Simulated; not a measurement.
# NF₃: a ladder of functionals and wavefunction methods

Aim: compute NF₃ with functionals from several rungs and with coupled cluster, and see how far each lands from CCSD(T) at the basis-set limit for the atomisation energy.

The runs use an electronic-structure code, Gaussian basis; functionals in def2-TZVPP, the program's frozen cores in correlated methods.

Plan: LDA (SPW92), PBE-D4, revPBE-D4, BLYP-D4, r2SCAN-D4, B97M-V, PBE0-D4, B3LYP-D4, r2SCANh-D4, r2SCAN0-D4, HSE06-D4, BHLYP-D4, CAM-B3LYP-D4, LC-ωPBE, ωB97X-V, ωB97M-V, B2PLYP, PBE-QIDH; CCSD(T)/def2-SVP; CCSD(T)/def2-TZVPP; CCSD(T)/def2-QZVPP; extrapolation to the limit; RPA on PBE.

**Experimental background.**

NF₃ is a trigonal pyramid with three equivalent N–F single bonds and a lone pair on nitrogen. Reference works give the bond length as 1.371 Å [4], 1.37 Å [5] and 1.36 ± 0.02 Å [6], and the F–N–F angle as 102.1° [5], 102.3° [7] and 102.5 ± 1.5° [6]. These compiled geometries are a guide rather than a fine test.

The compiled rotational constants are more precise: B₀ = 0.356282 cm⁻¹ for the ¹⁴N species [9], and 10680.96 MHz perpendicular to the symmetry axis, from rotational spectroscopy [10]. After conversion of units they agree to about one part in 10⁵. A bond length of 1.371 Å with an angle of 102.1° reproduces them to about 0.1%, whereas 1.36 Å with 102.5° gives a constant more than 1% too large, though still within the uncertainty of that bond length.

Two compiled fundamentals belong to the N–F stretches: ν₁, the symmetric one, at 1032 cm⁻¹ and ν₃, the degenerate one, at 905 cm⁻¹ [13].

The mean N–F bond energy is compiled as 66.7 kcal/mol [8]. Removing the first fluorine, NF₃ → NF₂ + F, takes 58.4 ± 4.4 kcal/mol [3], a different quantity. This was derived through a thermochemical cycle from the N₂F₄ dissociation enthalpy, measured by mass spectrometry, and literature formation enthalpies, among them −29.7 ± 1.8 kcal/mol for NF₃, quoted from earlier work [3].

For the formation enthalpy of the gas, reference works give a standard value of −132.1 kJ/mol [1], about −32 kcal/mol, and −30.06 ± 0.3 kcal/mol for the ideal gas at 0 K [2]. The gap between these two has the sign and rough size expected for warming from 0 K to room temperature. Putting the standard value into the cycle would raise the first dissociation energy by about 2 kcal/mol, well inside its uncertainty.

A static calculation should give harmonic stretching wavenumbers roughly 20 cm⁻¹ above the fundamentals, an equilibrium rotational constant slightly above B₀, and an atomisation energy larger by the zero-point energy, roughly 6 kcal/mol.

The compiled dipole moments are small and close together: 0.23 D [5], 0.235 D [11] and 0.24 D [12]. Reference works also give a ¹⁴N quadrupole coupling with a magnitude of 7.07 MHz in the gas [14] (the constant along the symmetry axis is negative) and an average ground-state dipole polarizability of 3.62 × 10⁻²⁴ cm³ [15]. The latter is a static value that likely includes a vibrational part, so a purely electronic polarizability should come out clearly lower. The compiled first ionisation energy, 13.2 eV [16], is an old value; the modern one is near 13 eV.

Sources

[1] a printed reference work, on standard thermodynamic data of inorganic substances
[2] a printed reference work, on enthalpies of formation of small gas molecules
[3] "Mass Spectrometric Study of NF2, NF3, N2F2, and N2F4" (1961, doi:10.6028/jres.065A.041)
[4] a printed reference work, on bond lengths, covalent radii and electronegativity differences
[5] a printed reference work, on dipole moments and bond data of small molecules
[6] a printed reference work, on bond lengths and angles of inorganic molecules
[7] a printed reference work, on bond angles and electron pair repulsion in molecules
[8] a printed reference work, on polar covalence and bond energies of gaseous halides
[9] a printed reference work, on rotational constants and geometries of four-atomic molecules
[10] a printed reference work, on rotational energy levels of symmetric rotor molecules
[11] a printed reference work, on permittivity and dipole moments of gases
[12] a printed reference work, on molecular shape and dipole moments of molecules
[13] a printed reference work, on rotational constants, vibrational frequencies and rotation barriers of molecules
[14] a printed reference work, on nuclear quadrupole resonance of inorganic compounds
[15] a printed reference work, on average electric dipole polarizabilities of molecules
[16] a printed reference work, on ionisation energies of atoms and small molecules

The values used for the comparison:

From CRC Handbook of Chemistry and Physics, for the gas of F3N at 298.15 K: enthalpy of formation -132.1 kJ/mol.

How close the calculation comes is told below.

## 1. Structure used throughout

An earlier PBE0-D4 in a triple-zeta def2 set relaxation fixed the geometry.

SMILES `FN(F)F`, 4 atoms, charge 0, spin multiplicity 1.

Atoms are counted from 1 here; the program's logs count them from 0.

Bond lengths: F1–N2 1.360 Å, N2–F3 1.360 Å, N2–F4 1.360 Å. Angles: F1–N2–F3 102.1°, F1–N2–F4 102.1°, F3–N2–F4 102.1°.

As a file:

```xyz
4
F3N
F     0.6140    0.0003    1.0669
N     0.3534   -0.0741   -0.2662
F    -0.6363   -1.0064   -0.3122
F    -0.3311    1.0802   -0.4884
```

## 2. LDA

This LDA is Slater exchange with PW92 correlation.

Input file in.yaml:

```yaml
crystal:
  periodic: [false, false, false]
  atoms:
    - {symbol: F, position_ang: [0.613975, 0.000347, 1.066864]}
    - {symbol: N, position_ang: [0.353412, -0.074142, -0.266228]}
    - {symbol: F, position_ang: [-0.636257, -1.006438, -0.312227]}
    - {symbol: F, position_ang: [-0.331130, 1.080243, -0.488409]}
basis:
  gaussian: {orbitals: def2-TZVPP}
hamiltonian: {xc: lda}
output: {orbitals: {seedname: orbitals}}
```

Run with:

```console
dft run in.yaml --threads 4 --pin off --events-out ev --progress --plain --max-ram 10444MiB
```

The log of the run:

```text
Functional definition: SPW92
  name "SPW92"
  cite "Dirac, Proc. Camb. Phil. Soc. 26, 376 (1930) doi:10.1017/S0305004100016108"
  cite "Slater, Phys. Rev. 81, 385 (1951) doi:10.1103/PhysRev.81.385"
  cite "Perdew & Wang, Phys. Rev. B 45, 13244 (1992) doi:10.1103/PhysRevB.45.13244"
  exchange = slater_x
  correlation = pw_c
623 factors; their error is unknown
mean field evaluation 1: about -9575.4081 eV, gradient 3.4e1 eV
mean field evaluation 2: about -9571.0661 eV, gradient 6.6e1 eV
mean field evaluation 4: about -9576.7915 eV, gradient 1.9e0 eV
mean field evaluation 8: about -9576.7843 eV, gradient 2.6e-2 eV
mean field -9576.78431288 eV, -351.9403321208 hartree, gradient 5.8e-5 eV, S^2 0.000000; 0 other end points of the search recorded, 0 dependent functions left out
reference -9576.78432696 eV, -351.9403326383 hartree; 17, 17 occupied and 107, 107 virtual orbitals, 623 factors
Total energy: -9576.78432696 eV, -351.9403326383 hartree
```

Wall time 0.25 s (4 threads of Intel Xeon Platinum 8488C, shared host).

Atomisation energy: 1304.4 kJ/mol (free atoms -9563.265 eV, run apart). HOMO -8.49 eV, LUMO -1.09 eV.

## 3. PBE-D4 (GGA)

in.yaml: that of step 2 with these lines changed.

```diff
@@ -9,3 +9,3 @@
   gaussian: {orbitals: def2-TZVPP}
-hamiltonian: {xc: lda}
-output: {orbitals: {seedname: orbitals}}
+hamiltonian: {xc: pbe, dispersion: d4}
+output: {forces: true, orbitals: {seedname: orbitals}}
```

Same command.

The log of the run, shortened:

```text
Functional definition: PBE
  name "PBE"
  cite "Perdew, Burke & Ernzerhof, Phys. Rev. Lett. 77, 3865 (1996) doi:10.1103/PhysRevLett.77.3865"
  parent pbe
[...]
623 factors; their error is unknown
[...]
mean field -9630.87637810 eV, -353.9281788528 hartree, gradient 2.5e-5 eV, S^2 0.000000; 0 other end points of the search recorded, 0 dependent functions left out
[...]
reference -9630.87639337 eV, -353.9281794140 hartree; 17, 17 occupied and 107, 107 virtual orbitals, 623 factors
Total energy: -9630.91189886 eV, -353.9294842167 hartree
Atom 0 at     0.613975     0.000347     1.066864 Å, force     0.354157     0.064029     1.374842 eV/Å
Atom 1 at     0.353412    -0.074142    -0.266228 Å, force     1.292717    -0.272135    -0.974791 eV/Å
Atom 2 at    -0.636257    -1.006438    -0.312227 Å, force    -0.986675    -1.015654    -0.105230 eV/Å
Atom 3 at    -0.331130     1.080243    -0.488409 Å, force    -0.660199     1.223761    -0.294822 eV/Å
Dipole moment:     0.007415    -0.001498    -0.005542 e Å
```

Run time: 0.4 s. Hardware: 4 threads of Intel Xeon Platinum 8488C, shared host.

Atomisation energy: 1023.9 kJ/mol (free atoms -9620.300 eV, run apart). HOMO -8.29 eV, LUMO -0.67 eV.

## 4. revPBE-D4 (GGA)

in.yaml: that of step 3 with these lines changed.

```diff
@@ -9,3 +9,3 @@
   gaussian: {orbitals: def2-TZVPP}
-hamiltonian: {xc: pbe, dispersion: d4}
-output: {forces: true, orbitals: {seedname: orbitals}}
+hamiltonian: {xc: {name: revPBE}, dispersion: d4}
+output: {orbitals: {seedname: orbitals}}
```

Same command.

The log of the run:

```text
Functional definition: revPBE
  name "revPBE"
  cite "Zhang & Yang, Phys. Rev. Lett. 80, 890 (1998) doi:10.1103/PhysRevLett.80.890"
  cite "Perdew, Burke & Ernzerhof, Phys. Rev. Lett. 77, 3865 (1996) doi:10.1103/PhysRevLett.77.3865"
  parameter kappa = 1.245
  parameter beta = 0.06672455060314922
  exchange = pbe_x(kappa = kappa, mu = beta*pi^2/3)
  correlation = pbe_c(beta = beta)
623 factors; their error is unknown
mean field evaluation 1: about -9635.2457 eV, gradient 3.7e1 eV
mean field evaluation 2: about -9630.0397 eV, gradient 7.2e1 eV
mean field evaluation 4: about -9636.8435 eV, gradient 1.8e0 eV
mean field evaluation 8: about -9636.8345 eV, gradient 2.9e-2 eV
mean field -9636.83450014 eV, -354.1471357989 hartree, gradient 6.8e-5 eV, S^2 0.000000; 0 other end points of the search recorded, 0 dependent functions left out
reference -9636.83451930 eV, -354.1471365034 hartree; 17, 17 occupied and 107, 107 virtual orbitals, 623 factors
Total energy: -9636.98781794 eV, -354.1527701242 hartree
```

Wall time 0.3 s (4 threads of Intel Xeon Platinum 8488C, shared host).

With the free atoms at this level, -9627.179 eV in sum, the atomisation energy is 946.4 kJ/mol. HOMO -8.20 eV, LUMO -0.52 eV.

## 5. BLYP-D4 (GGA)

in.yaml: that of step 4 with these lines changed.

```diff
@@ -9,3 +9,3 @@
   gaussian: {orbitals: def2-TZVPP}
-hamiltonian: {xc: {name: revPBE}, dispersion: d4}
+hamiltonian: {xc: {name: BLYP}, dispersion: d4}
 output: {orbitals: {seedname: orbitals}}
```

Launched as before.

The log of the run:

```text
Functional definition: BLYP
  name "BLYP"
  cite "Becke, Phys. Rev. A 38, 3098 (1988) doi:10.1103/PhysRevA.38.3098"
  cite "Lee, Yang & Parr, Phys. Rev. B 37, 785 (1988) doi:10.1103/PhysRevB.37.785"
  parameter beta = 0.0042
  parameter a = 0.04918
  parameter b = 0.132
  parameter c = 0.2533
  parameter d = 0.349
  exchange = b88_x(beta = beta)
  correlation = lyp_c(a = a, b = b, c = c, d = d)
623 factors; their error is unknown
mean field evaluation 1: about -9637.2907 eV, gradient 4.0e1 eV
mean field evaluation 2: about -9630.7396 eV, gradient 8.1e1 eV
mean field evaluation 4: about -9639.1773 eV, gradient 2.3e0 eV
mean field evaluation 8: about -9639.1720 eV, gradient 3.2e-2 eV
mean field -9639.17198253 eV, -354.2330366926 hartree, gradient 8.5e-5 eV, S^2 0.000000; 0 other end points of the search recorded, 0 dependent functions left out
reference -9639.17215798 eV, -354.2330431400 hartree; 17, 17 occupied and 107, 107 virtual orbitals, 623 factors
Total energy: -9639.25687403 eV, -354.2361563976 hartree
```

It took 0.3 s on 4 threads of Intel Xeon Platinum 8488C, shared host.

Atomisation energy: 956.1 kJ/mol (free atoms -9629.347 eV, run apart). HOMO -8.28 eV, LUMO -0.68 eV.

## 6. r2SCAN-D4 (meta-GGA)

in.yaml: that of step 5 with these lines changed.

```diff
@@ -9,3 +9,3 @@
   gaussian: {orbitals: def2-TZVPP}
-hamiltonian: {xc: {name: BLYP}, dispersion: d4}
-output: {orbitals: {seedname: orbitals}}
+hamiltonian: {xc: r2scan, dispersion: d4}
+output: {forces: true, orbitals: {seedname: orbitals}}
```

Same command.

The log of the run, shortened:

```text
Functional definition: r2SCAN
  name "r2SCAN"
  cite "Furness, Kaplan, Ning, Perdew & Sun, J. Phys. Chem. Lett. 11, 8208 (2020) doi:10.1021/acs.jpclett.0c02405"
  cite "Furness, Kaplan, Ning, Perdew & Sun, J. Phys. Chem. Lett. 11, 9248 (2020) doi:10.1021/acs.jpclett.0c03077"
  parent r2scan
[...]
623 factors; their error is unknown
[...]
mean field -9635.64266752 eV, -354.1033367580 hartree, gradient 5.9e-6 eV, S^2 0.000000; 0 other end points of the search recorded, 0 dependent functions left out
[...]
reference -9635.64267122 eV, -354.1033368940 hartree; 17, 17 occupied and 107, 107 virtual orbitals, 623 factors
Total energy: -9635.65102087 eV, -354.1036437382 hartree
Atom 0 at     0.613975     0.000347     1.066864 Å, force     0.145085     0.048884     0.833660 eV/Å
Atom 1 at     0.353412    -0.074142    -0.266228 Å, force     0.916552    -0.193226    -0.691850 eV/Å
Atom 2 at    -0.636257    -1.006438    -0.312227 Å, force    -0.624353    -0.570793    -0.016360 eV/Å
Atom 3 at    -0.331130     1.080243    -0.488409 Å, force    -0.437284     0.715134    -0.125449 eV/Å
Dipole moment:     0.016525    -0.003410    -0.012408 e Å
```

Wall time 0.75 s (4 threads of Intel Xeon Platinum 8488C, shared host).

Atomisation energy: 891.9 kJ/mol (free atoms -9626.407 eV, run apart). HOMO -8.75 eV, LUMO -0.30 eV.

## 7. B97M-V (meta-GGA)

in.yaml: that of step 6 with these lines changed.

```diff
@@ -9,3 +9,3 @@
   gaussian: {orbitals: def2-TZVPP}
-hamiltonian: {xc: r2scan, dispersion: d4}
-output: {forces: true, orbitals: {seedname: orbitals}}
+hamiltonian: {xc: {name: B97M-V}}
+output: {orbitals: {seedname: orbitals}}
```

The command is unchanged.

The log of the run, shortened:

```text
Functional definition: B97M-V
  name "B97M-V"
  cite "Mardirossian & Head-Gordon, J. Chem. Phys. 142, 074111 (2015) doi:10.1063/1.4907719"
  cite "Becke, J. Chem. Phys. 107, 8554 (1997) doi:10.1063/1.475007"
  cite "Vydrov & Van Voorhis, J. Chem. Phys. 133, 244103 (2010) doi:10.1063/1.3521275"
  # Of w^i u^j: cxij and so on, Table III.
[...]
  gx(w, u) = cx00 + cx01*u + cx02*u^2 + (cx10 + cx11*u)*w
  gss(w, u) = css00 + css02*u^2 + css10*w + (css32*w^3 + css42*w^4)*u^2
  gos(w, u) = cos00 + cos01*u + cos03*u^3 + cos10*w + cos32*w^3*u^2
[...]
      + integral(e_c_pw_mod_opposite_spin*gos(b97_w_opposite, b97_u_opposite)) + vv10(b, c)
623 factors; their error is unknown
[...]
mean field -9636.33653743 eV, -354.1288360070 hartree, gradient 4.6e-5 eV, S^2 0.000000; 0 other end points of the search recorded, 0 dependent functions left out
reference -9636.33655922 eV, -354.1288368079 hartree; 17, 17 occupied and 107, 107 virtual orbitals, 623 factors
Total energy: -9636.33655922 eV, -354.1288368079 hartree
```

Wall time 0.9 s (4 threads of Intel Xeon Platinum 8488C, shared host).

With the free atoms at this level, -9627.231 eV in sum, the atomisation energy is 878.6 kJ/mol. HOMO -8.94 eV, LUMO -0.03 eV.

## 8. PBE0-D4 (hybrid)

in.yaml: that of step 7 with these lines changed.

```diff
@@ -9,3 +9,3 @@
   gaussian: {orbitals: def2-TZVPP}
-hamiltonian: {xc: {name: B97M-V}}
+hamiltonian: {xc: pbe0, dispersion: d4}
 output: {orbitals: {seedname: orbitals}}
```

Same command.

The log of the run:

```text
Functional definition: PBE0
  name "PBE0"
  cite "Adamo & Barone, J. Chem. Phys. 110, 6158 (1999) doi:10.1063/1.478522"
  cite "Perdew, Burke & Ernzerhof, Phys. Rev. Lett. 77, 3865 (1996) doi:10.1103/PhysRevLett.77.3865"
  parent pbe
  parameter a = 0.25
  parameter kappa = 0.804
  parameter beta = 0.06672455060314922
  exchange = (1 - a)*pbe_x(kappa = kappa, mu = beta*pi^2/3) + a*exact_x
  correlation = pbe_c(beta = beta)
623 factors; their error is unknown
mean field evaluation 1: about -9628.0112 eV, gradient 4.1e1 eV
mean field evaluation 2: about -9623.2843 eV, gradient 7.2e1 eV
mean field evaluation 4: about -9630.2178 eV, gradient 9.7e-1 eV
mean field evaluation 8: about -9630.2557 eV, gradient 2.4e-2 eV
mean field -9630.25570360 eV, -353.9053694857 hartree, gradient 5.1e-5 eV, S^2 0.000000; 0 other end points of the search recorded, 0 dependent functions left out
reference -9630.25571542 eV, -353.9053699198 hartree; 17, 17 occupied and 107, 107 virtual orbitals, 623 factors
Total energy: -9630.28442110 eV, -353.9064248341 hartree
```

Wall time 0.4 s (4 threads of Intel Xeon Platinum 8488C, shared host).

With the free atoms at this level, -9621.193 eV in sum, the atomisation energy is 877.2 kJ/mol. HOMO -10.21 eV, LUMO 0.85 eV.

## 9. B3LYP-D4 (hybrid)

B3LYP here takes the VWN-RPA correlation.

in.yaml: that of step 8 with these lines changed.

```diff
@@ -9,3 +9,3 @@
   gaussian: {orbitals: def2-TZVPP}
-hamiltonian: {xc: pbe0, dispersion: d4}
-output: {orbitals: {seedname: orbitals}}
+hamiltonian: {xc: {name: B3LYP}, dispersion: d4}
+output: {forces: true, orbitals: {seedname: orbitals}}
```

Launched as before.

The log of the run, shortened:

```text
Functional definition: B3LYP
  name "B3LYP"
  cite "Stephens, Devlin, Chabalowski & Frisch, J. Phys. Chem. 98, 11623 (1994) doi:10.1021/j100096a001"
  cite "Becke, Phys. Rev. A 38, 3098 (1988) doi:10.1103/PhysRevA.38.3098"
  cite "Lee, Yang & Parr, Phys. Rev. B 37, 785 (1988) doi:10.1103/PhysRevB.37.785"
  cite "Vosko, Wilk & Nusair, Can. J. Phys. 58, 1200 (1980) doi:10.1139/p80-159"
[...]
623 factors; their error is unknown
[...]
mean field -9639.46827710 eV, -354.2439253173 hartree, gradient 4.6e-5 eV, S^2 0.000000; 0 other end points of the search recorded, 0 dependent functions left out
[...]
reference -9639.46840989 eV, -354.2439301971 hartree; 17, 17 occupied and 107, 107 virtual orbitals, 623 factors
Total energy: -9639.52531654 eV, -354.2460214779 hartree
Atom 0 at     0.613975     0.000347     1.066864 Å, force     0.184692     0.028511     0.661061 eV/Å
Atom 1 at     0.353412    -0.074142    -0.266228 Å, force     0.593279    -0.125402    -0.447885 eV/Å
Atom 2 at    -0.636257    -1.006438    -0.312227 Å, force    -0.468282    -0.497274    -0.060247 eV/Å
Atom 3 at    -0.331130     1.080243    -0.488409 Å, force    -0.309690     0.594165    -0.152930 eV/Å
Dipole moment:     0.022050    -0.004572    -0.016569 e Å
```

Run time: 0.55 s. Hardware: 4 threads of Intel Xeon Platinum 8488C, shared host.

Atomisation energy: 870.6 kJ/mol (free atoms -9630.502 eV, run apart). HOMO -9.98 eV, LUMO 0.36 eV.

## 10. r2SCANh-D4 (hybrid)

in.yaml: that of step 9 with these lines changed.

```diff
@@ -9,3 +9,3 @@
   gaussian: {orbitals: def2-TZVPP}
-hamiltonian: {xc: {name: B3LYP}, dispersion: d4}
-output: {forces: true, orbitals: {seedname: orbitals}}
+hamiltonian: {xc: {name: r2SCANh}, dispersion: d4}
+output: {orbitals: {seedname: orbitals}}
```

The command is unchanged.

The log of the run, shortened:

```text
Functional definition: r2SCANh
  name "r2SCANh"
  cite "Bursch, Neugebauer, Ehlert & Grimme, J. Chem. Phys. 156, 134105 (2022) doi:10.1063/5.0086040"
  cite "Furness, Kaplan, Ning, Perdew & Sun, J. Phys. Chem. Lett. 11, 8208 (2020) doi:10.1021/acs.jpclett.0c02405"
  cite "Furness, Kaplan, Ning, Perdew & Sun, J. Phys. Chem. Lett. 11, 9248 (2020) doi:10.1021/acs.jpclett.0c03077"
  parent r2scan
[...]
623 factors; their error is unknown
[...]
mean field -9634.93438375 eV, -354.0773078096 hartree, gradient 5.7e-5 eV, S^2 0.000000; 0 other end points of the search recorded, 0 dependent functions left out
reference -9634.93438715 eV, -354.0773079346 hartree; 17, 17 occupied and 107, 107 virtual orbitals, 623 factors
Total energy: -9634.94295311 eV, -354.0776227280 hartree
```

Run time: 0.7 s. Hardware: 4 threads of Intel Xeon Platinum 8488C, shared host.

Atomisation energy: 844.8 kJ/mol (free atoms -9626.187 eV, run apart). HOMO -9.46 eV, LUMO 0.25 eV.

## 11. r2SCAN0-D4 (hybrid)

in.yaml: that of step 10 with these lines changed.

```diff
@@ -9,3 +9,3 @@
   gaussian: {orbitals: def2-TZVPP}
-hamiltonian: {xc: {name: r2SCANh}, dispersion: d4}
+hamiltonian: {xc: {name: r2SCAN0}, dispersion: d4}
 output: {orbitals: {seedname: orbitals}}
```

Same command.

The log of the run, shortened:

```text
Functional definition: r2SCAN0
  name "r2SCAN0"
  cite "Bursch, Neugebauer, Ehlert & Grimme, J. Chem. Phys. 156, 134105 (2022) doi:10.1063/5.0086040"
  cite "Furness, Kaplan, Ning, Perdew & Sun, J. Phys. Chem. Lett. 11, 8208 (2020) doi:10.1021/acs.jpclett.0c02405"
  cite "Furness, Kaplan, Ning, Perdew & Sun, J. Phys. Chem. Lett. 11, 9248 (2020) doi:10.1021/acs.jpclett.0c03077"
  parent r2scan
[...]
623 factors; their error is unknown
[...]
mean field -9633.91706516 eV, -354.0399220409 hartree, gradient 5.4e-5 eV, S^2 0.000000; 0 other end points of the search recorded, 0 dependent functions left out
reference -9633.91706810 eV, -354.0399221493 hartree; 17, 17 occupied and 107, 107 virtual orbitals, 623 factors
Total energy: -9633.92645452 eV, -354.0402670939 hartree
```

It took 0.75 s on 4 threads of Intel Xeon Platinum 8488C, shared host.

With the free atoms at this level, -9625.871 eV in sum, the atomisation energy is 777.2 kJ/mol. HOMO -10.53 eV, LUMO 1.08 eV.

## 12. HSE06-D4 (hybrid)

HSE06 is the plane-wave form, built on full-range PBE exchange.

in.yaml: that of step 11 with these lines changed.

```diff
@@ -9,3 +9,3 @@
   gaussian: {orbitals: def2-TZVPP}
-hamiltonian: {xc: {name: r2SCAN0}, dispersion: d4}
+hamiltonian: {xc: hse06, dispersion: d4}
 output: {orbitals: {seedname: orbitals}}
```

Launched as before.

The log of the run, shortened:

```text
Functional definition: HSE06
  name "HSE06"
  cite "Heyd, Scuseria & Ernzerhof, J. Chem. Phys. 118, 8207 (2003) doi:10.1063/1.1564060"
  cite "Krukau, Vydrov, Izmaylov & Scuseria, J. Chem. Phys. 125, 224106 (2006) doi:10.1063/1.2404663"
  cite "Heyd & Scuseria, J. Chem. Phys. 120, 7274 (2004) doi:10.1063/1.1668634"
  cite "Ernzerhof & Perdew, J. Chem. Phys. 109, 3313 (1998) doi:10.1063/1.476928"
  cite "Perdew, Burke & Ernzerhof, Phys. Rev. Lett. 77, 3865 (1996) doi:10.1103/PhysRevLett.77.3865"
  parent pbe
[...]
  # The whole range is PBE's own exchange, as in plane waves. The composition of these papers is wPBEh.
[...]
623 factors; their error is unknown
47 factors; integrals over basis functions are off by at most 2.6e-7 eV
[...]
mean field -9629.88398517 eV, -353.8917090850 hartree, gradient 5.1e-5 eV, S^2 0.000000; 0 other end points of the search recorded, 0 dependent functions left out
reference -9629.88400091 eV, -353.8917096638 hartree; 17, 17 occupied and 107, 107 virtual orbitals, 623 factors
Total energy: -9629.91000631 eV, -353.8926653446 hartree
```

It took 0.45 s on 4 threads of Intel Xeon Platinum 8488C, shared host.

Atomisation energy: 880.5 kJ/mol (free atoms -9620.785 eV, run apart). HOMO -9.79 eV, LUMO 0.45 eV.

[end of part 1 of 2]
